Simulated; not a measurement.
# Carbon dioxide (CO2): geometry and vibrations

What shape does carbon dioxide (CO2) take? The plan is to relax it, then compute its harmonic vibrations to see whether it is a minimum and to get the zero-point energy and entropy, and look at its orbitals and charge.

Computed with an electronic-structure code, Gaussian basis. Level: RKS PBE0-D4/def2-TZVP.

The runs, in order: relaxation at PBE0-D4/def2-TZVP; harmonic vibrations at the same level; a single point in def2-TZVPP for the fields.

## 1. Starting geometry

3 atoms, charge 0, spin multiplicity 1.

Atoms are counted from 1 here; the program's logs count them from 0.

Bond lengths: O1–C2 1.144 Å, C2–O3 1.144 Å. Angles: O1–C2–O3 180.0°.

Geometry (Å):

```xyz
3

O     0.3674   -1.0795    0.0872
C     0.0002    0.0001    0.0001
O    -0.3675    1.0794   -0.0873
```

The start is a GFN2-xTB geometry.

## 2. Relaxation at PBE0-D4/def2-TZVP

File in.yaml:

```yaml
crystal:
  periodic: [false, false, false]
  atoms:
    - {symbol: O, position_ang: [0.367370, -1.079490, 0.087210]}
    - {symbol: C, position_ang: [0.000170, 0.000090, 0.000100]}
    - {symbol: O, position_ang: [-0.367540, 1.079400, -0.087300]}
basis:
  gaussian: {orbitals: def2-TZVP}
hamiltonian: {xc: pbe0, dispersion: d4}
relax: {f_tol: 0.005, max_steps: 150}
```

The run is started by

```sh
> dft run in.yaml --threads 2 --pin off --events-out ev --progress --plain --max-ram 32768MiB --backend cpu
```

After this run come: Harmonic vibrations; A single point for the fields.

**Question.** What will the summary of the whole plan be? Wanted: point group; shift from the start; total energy; dispersion term; dipole moment; lowest, highest wavenumber; zero-point energy; HOMO, LUMO.

As calculated:

| quantity | value |
| --- | --- |
| point group | D∞h |
| steps | 3 |
| shift from the start (rms) | 0.011 Å |
| total energy | -5128.4582 eV |
| dispersion term | -22 meV |
| dipole moment | 0.00 D |
| lowest, highest wavenumber | 687, 2454 cm⁻¹ |
| zero-point energy | 31.2 kJ/mol |
| entropy at 298.15 K | 213.5 J/(mol K) |
| HOMO, LUMO | -10.69, 0.81 eV |

**Reading.** The atoms moved 0.011 Å (rms) from the start; the bond that changed most is C2–O3, from 1.144 to 1.157 Å. No mode is imaginary: a true minimum at this level. The stiffest mode, 2454 cm⁻¹, is a C–O stretch. Harmonic hybrid wavenumbers usually lie a few per cent above measured fundamentals. The largest Mulliken charge, +0.39 e, sits on C2. The HOMO lies mostly on O1, O3 about 47 % each and the LUMO on C2 49 %; O1, O3 about 26 % each.

**Sources of the measured values.**

High-resolution infrared absorption of the gas in a long-path cell gives band centres for ¹²C¹⁶O₂ of 1932.477 ± 0.004 cm⁻¹ (3ν₂) and 2076.890 ± 0.003 cm⁻¹ (ν₁+ν₂), two levels mixed by Fermi resonance [2]. The second lies a few hundredths of a cm⁻¹ above the position calculated in the same paper from earlier constants [2], more than its quoted error but immaterial for electronic structure. In ¹³C¹⁶O₂ the ν₁+ν₂ band is at 2037.093 ± 0.006 cm⁻¹ [2]. Hot bands of ¹²C¹⁶O₂, which are differences between excited levels, lie at 2093.356 ± 0.004 and 2129.769 ± 0.005 cm⁻¹ [2].

Rotational constants of the excited ¹²C¹⁶O₂ levels, for the c and d components of the l-doublets, are 0.390723 and 0.391677 cm⁻¹ (3ν₂) and 0.390377 and 0.391311 cm⁻¹ (ν₁+ν₂) [2]. The c component of ν₁+ν₂ in ¹³C¹⁶O₂ has 0.39004 cm⁻¹ [2], almost unchanged because carbon sits at the centre of mass. None of these is an equilibrium constant.

Coherent Raman spectra taken in a laminar methane/air diffusion flame show the ν₁/2ν₂ Fermi dyad at 1285 and 1388 cm⁻¹, with hot-band peaks at 1265 and 1409 cm⁻¹ [13]. Neither main peak is a pure symmetric stretch; the harmonic frequency falls between them.

Reference works give a C=O length of 1.162 Å from spectroscopy [9], an average dipole polarizability of 2.911 × 10⁻²⁴ cm³ [11] and a proton affinity of 540.5 kJ/mol [12]. For the gas they give a formation enthalpy of −94.1 kcal/mol at 298 K [4], a standard entropy of 213.6 J/(mol K) [14] and a room-temperature Cv of 6.86 cal/(mol K) [5].

Oxygen K-edge energies come from photoion yield, calibrated on X-ray emission of helium-like nitrogen, and carry ±0.04 eV. The main resonance is a barely resolved blend, fitted with O 1s→π* at 535.334 eV and a component tentatively assigned to 3sσ at 535.582 eV [3]. Rydberg peaks follow at 538.487 eV (3pπu) and 539.595 eV (3dπg) [8]. Between them, 538.720 eV is a blend of 3pσu and 3pπu, while 538.908 and 539.197 eV are both assigned to 4sσg with 3pσu [3], so these three test single transitions less sharply.

Complexation energies converted from infrared enthalpies in liquid argon are −19.8 ± 0.8 kJ/mol with trimethylamine, averaged over ¹²CO₂ and ¹³CO₂ [10], and −16.6 ± 0.8 kJ/mol with dimethyl ether, quoted from earlier work [10].

Two-photon photoelectron spectra from an X-ray laser put the double core-hole ionisation potentials at 1173.2 ± 1.6 eV (both holes in one O 1s shell) and 848.6 ± 1.6 eV (one each in O 1s and C 1s) [6]. Electron coincidence measurements place the former 3.75 ± 0.4 eV below its counterpart in CO [7].

The most doubtful value is the change of ¹³C shielding caused by helium at room temperature, 2.47 ± 0.21 ppm mL/mol after subtraction of an estimated bulk susceptibility term [1]. It stands well above the calculation in the same paper [1], by more than the errors given for the two.

Sources

[1] "Weak intermolecular interactions in gas-phase NMR" (2011, arXiv:1107.5261)
[2] "Absorption Bands of Carbon Dioxide From 5.3 to 4.6 Microns" (1963, doi:10.6028/jres.067A.020)
[3] "A new benchmark of soft X-ray transition energies of Ne, CO2, and SF6: paving a pathway towards ppm accuracy" (2022, doi:10.1140/epjd/s10053-022-00355-0)
[4] a printed reference work, on thermochemistry and bonding of p-block element oxides
[5] a printed reference work, on kinetic theory and specific heats of gases
[6] "Experimental Verification of the Chemical Sensitivity of Two-Site Double Core-Hole States Formed by an X-ray FEL" (2012, arXiv:1205.0423)
[7] "Specific chemical bond relaxation unravelled by analysis of shake-up satellites in the oxygen single site double core hole spectrum of CO$_2$" (2021, arXiv:2105.13918)
[8] "A new benchmark of soft X-ray transition energies of Ne, CO$_2$, and SF$_6$: paving a pathway towards ppm accuracy" (2022, arXiv:2203.03725)
[9] a printed reference work, on spectroscopic constants of small gas molecules
[10] "A Combined Experimental/Quantum-Chemical Study of Tetrel, Pnictogen, and Chalcogen Bonds of Linear Triatomic Molecules" (2021, doi:10.3390/molecules26226767)
[11] a printed reference work, on average electric dipole polarizabilities of molecules
[12] a printed reference work, on gas-phase proton affinities of small molecules
[13] "The ro-vibrational $\nu_2$ mode spectrum of methane investigated by ultrabroadband coherent Raman spectroscopy" (2023, arXiv:2307.12740)
[14] a printed reference work, on thermochemical and physical properties of inorganic compounds

“Sorption of CO2, CH4 and Their Mixtures in Amorphous Poly(2,6-dimethyl-1,4-phenylene)oxide (PPO)”, 2023, pmc:10007344 reports, for molecules in a matrix of CO2 at 308.15 K: vibrational band 659 cm⁻¹.

From “UV-photoprocessing of acetic acid (CH3COOH)-bearing interstellar ice analogs”, 2023, arxiv:2312.01845, for molecules in a matrix of CO2 at 10 K: vibrational band 660 cm⁻¹.

“Laboratory experiments on the low temperature formation of carbonaceous grains in the ISM”, 2017, arxiv:1710.08445 reports, for molecules in a matrix of CO2 at 10 K: vibrational band 2345.1 cm⁻¹.

CRC Handbook of Chemistry and Physics reports, for the gas of CO2 at 298.15 K: entropy 213.8 J/mol/K.
